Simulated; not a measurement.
# ZnS (P6_3mc): from the first guess to the electronic structure, part 2 of 4

Aim: bring ZnS (P6_3mc) to zero pressure, then compute its bands, density of states and charges.

DFT r²SCAN, scalar-relativistic, plane waves, PAW (the target; the first runs use scalar-relativistic PBE).

## 3. First run at r²SCAN

File input.yaml:

```yaml
crystal:
  lattice:
    - [3.8450878224, 0.0, 0.0]
    - [-1.9225439112, 3.329943734, 0.0]
    - [0.0, 0.0, 6.310968989]
  atoms:
    - { symbol: Zn, position: [0.3333333333, 0.6666666667, 0.0053219573] }
    - { symbol: Zn, position: [0.6666666667, 0.3333333333, 0.5053219573] }
    - { symbol: S, position: [0.3333333333, 0.6666666667, 0.3796780427] }
    - { symbol: S, position: [0.6666666667, 0.3333333333, 0.8796780427] }
basis:
  ecutwfc: 500
  ecutrho_ratio: 4
kpoints:
  mp_grid: { grid: [8, 8, 4] }
hamiltonian:
  xc: r2scan
scf:
  occupations: { method: gaussian, width: 0.05 }
output:
  forces: true
  stress: true
  eigenvalues: true
relax:
  f_tol: 0.02
  max_steps: 40
  cell: { stress_tol: 0.2, fix: [volume] }
```

Started as:

```sh
$ dft run input.yaml --threads 4 --pin off --max-ram 7168MiB --backend cpu --events-out ev --progress --plain --runs-dir out
```

The log of the run:

```text
Warning: RAYON_NUM_THREADS=4 ignored (pool sized by the plan → 4); use --threads N
Engine: dft, aarch64-unknown-linux-gnu
Pseudopotentials: kind: paw
Pseudopotential: Zn, paw, valence charge 12, recommended cutoff 500 eV (meta_gga), Zn.paw
Pseudopotential: S, paw, valence charge 6, recommended cutoff 500 eV (meta_gga), S.paw
Functional definition: r2SCAN
  parameter k0 = 0.174
  parameter k1 = 0.065
  parameter a1 = 4.9479
  exchange = r2scan_x(k0 = k0, k1 = k1, a1 = a1)
  correlation = r2scan_c
Crystal: 4 atoms, lattice volume = 80.805 Å³
Basis set: ecut = 500 eV, 2033 PW (Γ), exchange–correlation on 120×120×192 points (64 copies of the dense FFT grid, shifted against one another)
Bands: 22, of which v1, the nominal top of the filled ones, is band 18 counted from 1 (17 counted from 0)
Symmetry: 12 space group operations
Space group: P63mc (ITA 186), of the structure as read, at distance tolerance 4.3e-5 Å
k-points: 30 of 256 (time reversal used)
Non-local potential: Zn, projectors of the file, l = 0: 2, l = 1: 2, l = 2: 3, l = 3: 1
Non-local potential: S, projectors of the file, l = 0: 2, l = 1: 2, l = 2: 2
PAW form: soft (Blöchl's): semilocal exchange-correlation on the pseudo side does not see the compensation charge
PAW frozen core: Zn, regenerated for the run's functional (the file was generated under x = pbe(κ = 0.804, μ = 0.2195149727645171), c = pbe(β = 0.06672455060314922))
PAW frozen core: S, regenerated for the run's functional (the file was generated under x = pbe(κ = 0.804, μ = 0.2195149727645171), c = pbe(β = 0.06672455060314922))
PAW one-centre angular grid: Zn, 590 points (default); XC on 261 of its mesh's 2673 points in the sphere
PAW one-centre angular grid: S, 302 points (default); XC on 160 Gauss nodes
Initial density: superposition of atomic densities (neutral atoms: chi_scale 0, normalization atom), corrected by the library's trained network
Initial wavefunctions: pseudopotential atomic-orbital guess
Functional: x = r2scan, c = r2scan; τ floored in thin density (d = 2e-4 eV/Å³)
SCF iter   1: F=—  HF=-8466.878730 eV  |F-HF|=—  |Δ(HF+E_count)|=         —  Δρ=1.54e-2  dr2=9.36e-2  dr2_τ=1.19e-2  ethr=1.77e-3  ⟨swp⟩=5.8  Hψ=3149  notcnv=0
preconditioner: auto → Resta (q_TF=auto, 2.384 Å⁻¹)  ε∞=5.8  [insulator: Δε(μ)=2.613 eV  Ē_g=11.313 eV  σ=0.050 eV  W_gap=1.00  n_scr=22 (ndim 8)  ℏωp=24.8 eV  f_vac=0.043  D(μ)=0.00/eV (n_scr^D=0)  ε∞_Penn≈5.8]
SCF iter   2: F=—  HF=-8466.876248 eV  |F-HF|=—  |Δ(HF+E_count)|=   2.48e-3  Δρ=2.38e-3  dr2=2.86e-3  dr2_τ=5.23e-4  ethr=2.60e-4  ⟨swp⟩=2.3  Hψ=1514  notcnv=0
SCF iter   3: F=—  HF=-8466.873000 eV  |F-HF|=—  |Δ(HF+E_count)|=   3.25e-3  Δρ=3.23e-3  dr2=3.92e-3  dr2_τ=2.86e-5  ethr=7.93e-6  ⟨swp⟩=2.0  Hψ=1253  notcnv=0
SCF iter   4: F=—  HF=-8466.872701 eV  |F-HF|=—  |Δ(HF+E_count)|=   2.99e-4  Δρ=7.07e-4  dr2=2.16e-4  dr2_τ=6.95e-6  ethr=7.93e-6  ⟨swp⟩=2.0  Hψ=1019  notcnv=0
SCF iter   5: F=—  HF=-8466.872737 eV  |F-HF|=—  |Δ(HF+E_count)|=   3.61e-5  Δρ=1.61e-4  dr2=1.71e-5  dr2_τ=4.83e-7  ethr=6.00e-7  ⟨swp⟩=2.0  Hψ=1200  notcnv=0
SCF iter   6: F=—  HF=-8466.872747 eV  |F-HF|=—  |Δ(HF+E_count)|=   9.17e-6  Δρ=4.21e-5  dr2=9.12e-7  dr2_τ=5.70e-9  ethr=4.75e-8  ⟨swp⟩=2.0  Hψ=1200  notcnv=0
SCF iter   7: F=-8466.872747 eV  HF=-8466.872747 eV  |F-HF|=1.30e-8  |Δ(HF+E_count)|=   4.67e-7  Δρ=5.91e-6  dr2=3.08e-8  dr2_τ=7.06e-10  ethr=2.78e-10  ⟨swp⟩=6.0  Hψ=3413  notcnv=0
SCF 1 converged in 7 iterations: F = -8466.872747 eV  dr2 = 3.08e-8
relax step   1: F+E_penalty+E_count = -8466.87274700 eV  Δ(F+E_penalty+E_count) = +0.000e0 eV  max|allowed force component| = 1.554e-3 eV/Å  Δτ_max = 0.0000 Å  P = -2.262 GPa  Ω = 80.805 Å³  fix = [volume]  reactions: volume -2.262 GPa  (7 SCF iters, dr2 threshold 1.00e-7 eV, accepted)
Initial density: handed on by an earlier stage of this run
Initial wavefunctions: pseudopotential atomic-orbital guess (no wavefunctions were taken with the density)
iter 1 solved again at ethr=1.73e-7 eV; its pass at ethr=3.10e-3 eV (dr2=6.21e-5 eV) is discarded
SCF iter   1: F=—  HF=-8466.872747 eV  |F-HF|=—  |Δ(HF+E_count)|=         —  Δρ=5.58e-6  dr2=2.90e-8  dr2_τ=5.56e-10  ethr=1.73e-7  ⟨swp⟩=3.0  Hψ=5081  notcnv=0
eigensolver tolerance schedule: the retry pair's looser diagonalisation over-reported the residual by 2144.80 of it (diagonalisation noise at 0.14 of the residual, at the tolerance the schedule requests for it); recorded, not acted on — ethr = c·dr2/N_el stays at c = 1.0e-1
preconditioner: auto → Resta (q_TF=auto, 2.384 Å⁻¹)  ε∞=6.0  [insulator: Δε(μ)=2.632 eV  Ē_g=11.132 eV  σ=0.050 eV  W_gap=1.00  n_scr=22 (ndim 8)  ℏωp=24.8 eV  f_vac=0.041  D(μ)=0.00/eV (n_scr^D=0)  ε∞_Penn≈6.0]
SCF iter   2: F=—  HF=-8466.872747 eV  |F-HF|=—  |Δ(HF+E_count)|=   6.61e-8  Δρ=3.82e-6  dr2=1.39e-8  dr2_τ=1.89e-10  ethr=8.04e-11  ⟨swp⟩=3.2  Hψ=1542  notcnv=0
SCF iter   3: F=—  HF=-8466.872747 eV  |F-HF|=—  |Δ(HF+E_count)|=   1.05e-8  Δρ=2.86e-6  dr2=3.35e-9  dr2_τ=1.18e-10  ethr=3.87e-11  ⟨swp⟩=2.0  Hψ=1200  notcnv=0
SCF iter   4: F=-8466.872747 eV  HF=-8466.872747 eV  |F-HF|=1.46e-11  |Δ(HF+E_count)|=   1.49e-9  Δρ=8.39e-7  dr2=6.01e-10  dr2_τ=2.76e-11  ethr=1.78e-12  ⟨swp⟩=3.3  Hψ=2937  notcnv=0
SCF 2 converged in 4 iterations: F = -8466.872747 eV  dr2 = 6.01e-10
relax step   2: F+E_penalty+E_count = -8466.87274701 eV  Δ(F+E_penalty+E_count) = -5.732e-9 eV  max|allowed force component| = 1.560e-3 eV/Å  Δτ_max = 0.0000 Å  P = -2.262 GPa  Ω = 80.805 Å³  fix = [volume]  reactions: volume -2.262 GPa  stress off target by 7.28e-2 GPa on what of the cell is left free  SCF on the basis re-selected at this cell (its energy is not comparable with the rows above)  (4 SCF iters)
basis re-selected at this cell: Δ(F+E_penalty+E_count) = -5.732e-9 eV, ΔP = +0.000 GPa vs the last step (what re-selecting the basis moved, of the pressure what is left beyond the Pulay correction that the steps carried, after the strain that the cell walked since its last selection, with what the two solves' SCF thresholds leave and, on support functions, any second-order correction that the steps lacked; it is no measure of the basis error at this ecutwfc). This SCF's stress stands 7.28e-2 GPa from its target on what of the cell is left free (relax.cell.stress_tol is 2.00e-1 GPa) and its largest allowed force component is 1.56e-3 eV/Å (relax.f_tol is 2.00e-2 eV/Å): within both
SCF converged after 4 iterations
Free energy (F): -8466.872747 eV
Harris-Foulkes:  -8466.872747 eV  (|F-HF|=1.46e-11)
Internal energy: -8466.872747 eV  (E = F + TS)
E sigma→0 (E₀):  -8466.872747 eV
Fermi energy:    6.538697 eV
--- Per-component energies (eV) ---
  E_band       = -13.213626
  E_kinetic    = 473.523697
  E_local      = -4130.052228  (includes V_loc(G=0)·N_el)
  E_nonlocal   = 1293.855965
  E_hartree    = 1731.780340
  E_xc         = -430.615046
  E_vxc        = -295.105167  (∫ρ·V_xc dr)
  E_paw        = -4920.702150  (= ΣΔE_a)
  E_vpaw       = -833.601277  (= ΣTr[D̂ρ^β])
  E_aug_tail   = -0.000125  (compensation charges beyond the density's cutoff)
  E_vtau       = 14.604935  (kinetic-family band-sum trace: ∫τ·v_τ [+ j·A + Jᵃ·Aᵃ] dr)
  E_ewald      = -2484.078429
  E_core_change = -0.584771  (= ΣΔE_core)
  E_smearing   = -0.000000  (= −TS)
  E_closure    = -0.000000  (closes the sum)
  Σ components = -8466.872747   (vs F -8466.872747, Δ=0.00e0)
--- Forces (eV/Å), atoms counted from 1 ---
  atom   1  Zn     0.00000000    -0.00000000    -0.00155970
  atom   2  Zn     0.00000000     0.00000000    -0.00155970
  atom   3  S      0.00000000    -0.00000000     0.00156022
  atom   4  S     -0.00000000     0.00000000     0.00156022
  max |Σ_I F_I| component: 1.05e-6 eV/Å
--- Stress (GPa, compression-positive) ---
       -2.225568      -0.000000       0.000000
       -0.000000      -2.225568      -0.000000
        0.000000       0.000000      -2.334702
  P = ⅓ Tr σ = -2.2619 GPa (-22.619 kbar)
--- Band table (eV; the first three rows and the last of 30) ---
  k-point 0: bands = ["-8.3111", "-7.4062", "-1.1910", "-1.1782", "-1.1782", "-1.0935", "-1.0935", "-0.7241", "-0.7241", "-0.6530", "-0.6530", "-0.5011", "-0.0397", "4.3484", "4.3484", "5.1415", "5.2225", "5.2225", "7.8543", "8.7774", "12.0204", "12.0204"]
  k-point 1: bands = ["-8.1955", "-7.5591", "-1.1922", "-1.1692", "-1.1692", "-1.1095", "-1.1095", "-0.9216", "-0.7113", "-0.7113", "-0.6608", "-0.6608", "0.8769", "4.0891", "4.4677", "4.4677", "5.0846", "5.0846", "8.7235", "8.9325", "11.9582", "12.1116"]
  k-point 2: bands = ["-7.8956", "-7.8956", "-1.1471", "-1.1471", "-1.1428", "-1.1428", "-1.1428", "-1.1428", "-0.6836", "-0.6836", "-0.6836", "-0.6836", "2.3980", "2.3980", "4.7669", "4.7669", "4.7669", "4.7669", "9.2277", "9.2277", "12.4673", "12.4673"]
  k-point 29: bands = ["-7.1803", "-7.1803", "-1.0575", "-1.0575", "-0.9969", "-0.9969", "-0.8179", "-0.8179", "-0.7054", "-0.7054", "-0.3985", "-0.3985", "0.5410", "0.5410", "2.4020", "2.4020", "3.8693", "3.8693", "10.0707", "10.0707", "11.9285", "11.9285"]
--- Relaxed structure (1 steps of the walk, 1 accepted, 1 SCFs on fresh bases) ---
  F+E_penalty+E_count = -8466.87274701 eV   max|allowed force component| = 1.560e-3 eV/Å   (the final SCF, on the basis selected at the relaxed cell)
  cell:  # Å, volume = 80.8052 Å³
    - [3.8450878224112075, 0.0, 0.0]
    - [-1.9225439112056038, 3.329943733990294, 0.0]
    - [0.0, 0.0, 6.310968989]
  atoms:
    - { symbol: Zn, position: [0.3333333333333333, 0.6666666666666666, 0.0053219573] }
    - { symbol: Zn, position: [0.6666666666666666, 0.3333333333333333, 0.5053219573] }
    - { symbol: S, position: [0.3333333333333333, 0.6666666666666666, 0.37967804270000005] }
    - { symbol: S, position: [0.6666666666666666, 0.3333333333333333, 0.8796780427] }
```

Wall time 6.6 s (4 threads of Arm Neoverse V2, shared host); peak memory 0.53 GiB.

Relaxation path:

```csv
step,energy from step 1 (meV/atom),largest force component (eV/Å),pressure (GPa),volume (Å³/atom)
1,0.0,0.002,-2.26,20.201
2,0.0,0.002,-2.26,20.201
```

Step 1 is the start. Step 2 repeats the geometry before it on a plane-wave basis chosen anew for the final cell, which leaves the energy as it was. The run keeps the 12 symmetry operations that it found, so it can't reach a distortion that breaks them.

Read off: volume 20.201 Å³/atom, pressure -2.26 GPa, mesh gap 2.63 eV.

## 4. Next volume: 19.897 Å³/atom, shape and atoms relaxed

input.yaml, as its differences from that of step 3:

```diff
@@ -2,5 +2,5 @@
   lattice:
-    - [3.8450878224, 0.0, 0.0]
-    - [-1.9225439112, 3.329943734, 0.0]
-    - [0.0, 0.0, 6.310968989]
+    - [3.8256623341, 0.0, 0.0]
+    - [-1.912831167, 3.3131207676, 0.0]
+    - [0.0, 0.0, 6.2790858019]
   atoms:
@@ -24,4 +24,4 @@
 relax:
-  f_tol: 0.02
+  f_tol: 0.01
   max_steps: 40
-  cell: { stress_tol: 0.2, fix: [volume] }
+  cell: { stress_tol: 0.1, fix: [volume] }
```

Started as:

```sh
$ dft run input.yaml --threads 4 --pin off --max-ram 7168MiB --backend cpu --events-out ev --progress --plain --runs-dir out
```

The log of the run:

```text
Warning: RAYON_NUM_THREADS=4 ignored (pool sized by the plan → 4); use --threads N
[... 10 set-up lines as earlier in the session ...]
Crystal: 4 atoms, lattice volume = 79.587 Å³
Basis set: ecut = 500 eV, 1985 PW (Γ), exchange–correlation on 120×120×192 points (64 copies of the dense FFT grid, shifted against one another)
Bands: 22, of which v1, the nominal top of the filled ones, is band 18 counted from 1 (17 counted from 0)
[... 2 set-up lines as earlier in the session ...]
k-points: 30 of 256 (time reversal used)
[... 10 set-up lines as earlier in the session ...]
SCF iter   1: F=—  HF=-8466.890651 eV  |F-HF|=—  |Δ(HF+E_count)|=         —  Δρ=1.55e-2  dr2=9.39e-2  dr2_τ=1.26e-2  ethr=1.77e-3  ⟨swp⟩=5.8  Hψ=3154  notcnv=0
preconditioner: auto → Resta (q_TF=auto, 2.390 Å⁻¹)  ε∞=5.8  [insulator: Δε(μ)=2.686 eV  Ē_g=11.383 eV  σ=0.050 eV  W_gap=1.00  n_scr=22 (ndim 8)  ℏωp=25.0 eV  f_vac=0.039  D(μ)=0.00/eV (n_scr^D=0)  ε∞_Penn≈5.8]
SCF iter   2: F=—  HF=-8466.889473 eV  |F-HF|=—  |Δ(HF+E_count)|=   1.18e-3  Δρ=2.39e-3  dr2=2.80e-3  dr2_τ=5.27e-4  ethr=2.61e-4  ⟨swp⟩=2.4  Hψ=1515  notcnv=0
SCF iter   3: F=—  HF=-8466.886181 eV  |F-HF|=—  |Δ(HF+E_count)|=   3.29e-3  Δρ=3.25e-3  dr2=3.91e-3  dr2_τ=2.86e-5  ethr=7.77e-6  ⟨swp⟩=2.0  Hψ=1255  notcnv=0
SCF iter   4: F=—  HF=-8466.885880 eV  |F-HF|=—  |Δ(HF+E_count)|=   3.01e-4  Δρ=6.95e-4  dr2=2.05e-4  dr2_τ=7.00e-6  ethr=7.77e-6  ⟨swp⟩=2.0  Hψ=1053  notcnv=0
SCF iter   5: F=—  HF=-8466.885914 eV  |F-HF|=—  |Δ(HF+E_count)|=   3.45e-5  Δρ=1.59e-4  dr2=1.61e-5  dr2_τ=4.84e-7  ethr=5.70e-7  ⟨swp⟩=2.0  Hψ=1200  notcnv=0
SCF iter   6: F=—  HF=-8466.885923 eV  |F-HF|=—  |Δ(HF+E_count)|=   8.20e-6  Δρ=4.19e-5  dr2=9.03e-7  dr2_τ=5.25e-9  ethr=4.49e-8  ⟨swp⟩=2.0  Hψ=1200  notcnv=0
SCF iter   7: F=-8466.885923 eV  HF=-8466.885923 eV  |F-HF|=1.22e-8  |Δ(HF+E_count)|=   4.41e-7  Δρ=5.74e-6  dr2=2.76e-8  dr2_τ=6.06e-10  ethr=2.78e-10  ⟨swp⟩=6.0  Hψ=3405  notcnv=0
SCF 1 converged in 7 iterations: F = -8466.885923 eV  dr2 = 2.76e-8
relax step   1: F+E_penalty+E_count = -8466.88592303 eV  Δ(F+E_penalty+E_count) = +0.000e0 eV  max|allowed force component| = 2.049e-3 eV/Å  Δτ_max = 0.0000 Å  P = -1.188 GPa  Ω = 79.587 Å³  fix = [volume]  reactions: volume -1.188 GPa  (7 SCF iters, dr2 threshold 1.00e-7 eV, accepted)
[... 2 set-up lines as earlier in the session ...]
iter 1 solved again at ethr=1.77e-7 eV; its pass at ethr=3.10e-3 eV (dr2=6.36e-5 eV) is discarded
SCF iter   1: F=—  HF=-8466.885923 eV  |F-HF|=—  |Δ(HF+E_count)|=         —  Δρ=5.42e-6  dr2=2.54e-8  dr2_τ=4.54e-10  ethr=1.77e-7  ⟨swp⟩=3.0  Hψ=5081  notcnv=0
eigensolver tolerance schedule: the retry pair's looser diagonalisation over-reported the residual by 2504.13 of it (diagonalisation noise at 0.17 of the residual, at the tolerance the schedule requests for it); recorded, not acted on — ethr = c·dr2/N_el stays at c = 1.0e-1
preconditioner: auto → Resta (q_TF=auto, 2.390 Å⁻¹)  ε∞=6.0  [insulator: Δε(μ)=2.703 eV  Ē_g=11.201 eV  σ=0.050 eV  W_gap=1.00  n_scr=22 (ndim 8)  ℏωp=25.0 eV  f_vac=0.038  D(μ)=0.00/eV (n_scr^D=0)  ε∞_Penn≈6.0]
SCF iter   2: F=—  HF=-8466.885923 eV  |F-HF|=—  |Δ(HF+E_count)|=   3.20e-7  Δρ=3.75e-6  dr2=1.27e-8  dr2_τ=1.91e-10  ethr=7.05e-11  ⟨swp⟩=3.3  Hψ=1515  notcnv=0
SCF iter   3: F=—  HF=-8466.885923 eV  |F-HF|=—  |Δ(HF+E_count)|=   9.43e-9  Δρ=2.74e-6  dr2=3.10e-9  dr2_τ=1.68e-10  ethr=3.53e-11  ⟨swp⟩=2.0  Hψ=1200  notcnv=0
SCF iter   4: F=—  HF=-8466.885923 eV  |F-HF|=—  |Δ(HF+E_count)|=   1.37e-9  Δρ=8.34e-7  dr2=5.98e-10  dr2_τ=3.47e-11  ethr=8.61e-12  ⟨swp⟩=2.0  Hψ=1025  notcnv=0
SCF iter   5: F=—  HF=-8466.885923 eV  |F-HF|=—  |Δ(HF+E_count)|=  4.37e-11  Δρ=5.48e-7  dr2=1.66e-10  dr2_τ=1.84e-12  ethr=1.66e-12  ⟨swp⟩=2.8  Hψ=1149  notcnv=0
SCF iter   6: F=-8466.885923 eV  HF=-8466.885923 eV  |F-HF|=3.64e-12  |Δ(HF+E_count)|=  7.28e-12  Δρ=5.35e-8  dr2=2.11e-12  dr2_τ=9.95e-14  ethr=1.00e-12  ⟨swp⟩=4.7  Hψ=2501  notcnv=0
SCF 2 converged in 6 iterations: F = -8466.885923 eV  dr2 = 2.11e-12
relax step   2: F+E_penalty+E_count = -8466.88592304 eV  Δ(F+E_penalty+E_count) = -4.904e-9 eV  max|allowed force component| = 2.044e-3 eV/Å  Δτ_max = 0.0000 Å  P = -1.188 GPa  Ω = 79.587 Å³  fix = [volume]  reactions: volume -1.188 GPa  stress off target by 6.02e-2 GPa on what of the cell is left free  SCF on the basis re-selected at this cell (its energy is not comparable with the rows above)  (6 SCF iters)
basis re-selected at this cell: Δ(F+E_penalty+E_count) = -4.904e-9 eV, ΔP = +0.000 GPa vs the last step (what re-selecting the basis moved, of the pressure what is left beyond the Pulay correction that the steps carried, after the strain that the cell walked since its last selection, with what the two solves' SCF thresholds leave and, on support functions, any second-order correction that the steps lacked; it is no measure of the basis error at this ecutwfc). This SCF's stress stands 6.02e-2 GPa from its target on what of the cell is left free (relax.cell.stress_tol is 1.00e-1 GPa) and its largest allowed force component is 2.04e-3 eV/Å (relax.f_tol is 1.00e-2 eV/Å): within both
SCF converged after 6 iterations
Free energy (F): -8466.885923 eV
Harris-Foulkes:  -8466.885923 eV  (|F-HF|=3.64e-12)
Internal energy: -8466.885923 eV  (E = F + TS)
E sigma→0 (E₀):  -8466.885923 eV
Fermi energy:    6.769355 eV
--- Per-component energies (eV) ---
  E_band       = -8.006718
  E_kinetic    = 474.320440
  E_local      = -4110.345478  (includes V_loc(G=0)·N_el)
  E_nonlocal   = 1293.591983
  E_hartree    = 1724.239968
  E_xc         = -431.087300
  E_vxc        = -295.762192  (∫ρ·V_xc dr)
  E_paw        = -4920.328837  (= ΣΔE_a)
  E_vpaw       = -832.922418  (= ΣTr[D̂ρ^β])
  E_aug_tail   = -0.000143  (compensation charges beyond the density's cutoff)
  E_vtau       = 14.631120  (kinetic-family band-sum trace: ∫τ·v_τ [+ j·A + Jᵃ·Aᵃ] dr)
  E_ewald      = -2496.691784
  E_core_change = -0.584771  (= ΣΔE_core)
  E_smearing   = -0.000000  (= −TS)
  E_closure    = 0.000000  (closes the sum)
  Σ components = -8466.885923   (vs F -8466.885923, Δ=0.00e0)
--- Forces (eV/Å), atoms counted from 1 ---
  atom   1  Zn    -0.00000000    -0.00000000     0.00204250
  atom   2  Zn     0.00000000     0.00000000     0.00204250
  atom   3  S     -0.00000000    -0.00000000    -0.00204524
  atom   4  S      0.00000000     0.00000000    -0.00204524
  max |Σ_I F_I| component: 5.48e-6 eV/Å
--- Stress (GPa, compression-positive) ---
       -1.157718       0.000000      -0.000000
        0.000000      -1.157718       0.000000
       -0.000000       0.000000      -1.248032
  P = ⅓ Tr σ = -1.1878 GPa (-11.878 kbar)
--- Band table (eV; the first three rows and the last of 30) ---
  k-point 0: bands = ["-8.2238", "-7.2909", "-1.0531", "-1.0398", "-1.0398", "-0.9525", "-0.9525", "-0.5689", "-0.5689", "-0.4946", "-0.4946", "-0.3407", "0.0537", "4.5210", "4.5210", "5.3343", "5.4174", "5.4174", "8.1207", "9.0003", "12.2040", "12.2040"]
  k-point 1: bands = ["-8.1050", "-7.4491", "-1.0559", "-1.0306", "-1.0306", "-0.9691", "-0.9691", "-0.7888", "-0.5554", "-0.5554", "-0.5028", "-0.5028", "1.0092", "4.2725", "4.6432", "4.6432", "5.2758", "5.2758", "8.9911", "9.1581", "12.1501", "12.2953"]
  k-point 2: bands = ["-7.7964", "-7.7964", "-1.0141", "-1.0141", "-1.0034", "-1.0034", "-1.0034", "-1.0034", "-0.5265", "-0.5265", "-0.5265", "-0.5265", "2.5568", "2.5568", "4.9499", "4.9499", "4.9499", "4.9499", "9.4701", "9.4701", "12.6545", "12.6545"]
  k-point 29: bands = ["-7.0577", "-7.0577", "-0.9201", "-0.9201", "-0.8541", "-0.8541", "-0.6706", "-0.6706", "-0.5497", "-0.5497", "-0.2316", "-0.2316", "0.6623", "0.6623", "2.5300", "2.5300", "4.0299", "4.0299", "10.2853", "10.2853", "12.1295", "12.1295"]
--- Relaxed structure (1 steps of the walk, 1 accepted, 1 SCFs on fresh bases) ---
  F+E_penalty+E_count = -8466.88592304 eV   max|allowed force component| = 2.044e-3 eV/Å   (the final SCF, on the basis selected at the relaxed cell)
  cell:  # Å, volume = 79.5867 Å³
    - [3.8256623340815996, -2.8867427234691616e-11, 0.0]
    - [-1.9128311670157998, 3.313120767630369, 0.0]
    - [0.0, 0.0, 6.2790858019]
  atoms:
    - { symbol: Zn, position: [0.33333333333333326, 0.6666666666666665, 0.005321957299999999] }
    - { symbol: Zn, position: [0.6666666666666665, 0.3333333333333332, 0.5053219572999998] }
    - { symbol: S, position: [0.33333333333333326, 0.6666666666666665, 0.3796780426999999] }
    - { symbol: S, position: [0.6666666666666665, 0.3333333333333332, 0.8796780426999999] }
```

It took 7 s on 4 threads of Arm Neoverse V2, shared host; peak memory 0.53 GiB.

Step by step:

```csv
step,energy from step 1 (meV/atom),largest force component (eV/Å),pressure (GPa),volume (Å³/atom)
1,0.0,0.002,-1.19,19.897
2,0.0,0.002,-1.19,19.897
```

Step 1 is the start. Step 2 repeats the geometry before it on a plane-wave basis chosen anew for the final cell, which leaves the energy as it was.

Result: volume 19.897 Å³/atom, pressure -1.19 GPa, gap on the mesh 2.70 eV.

(Continued in part 3 of 4.)
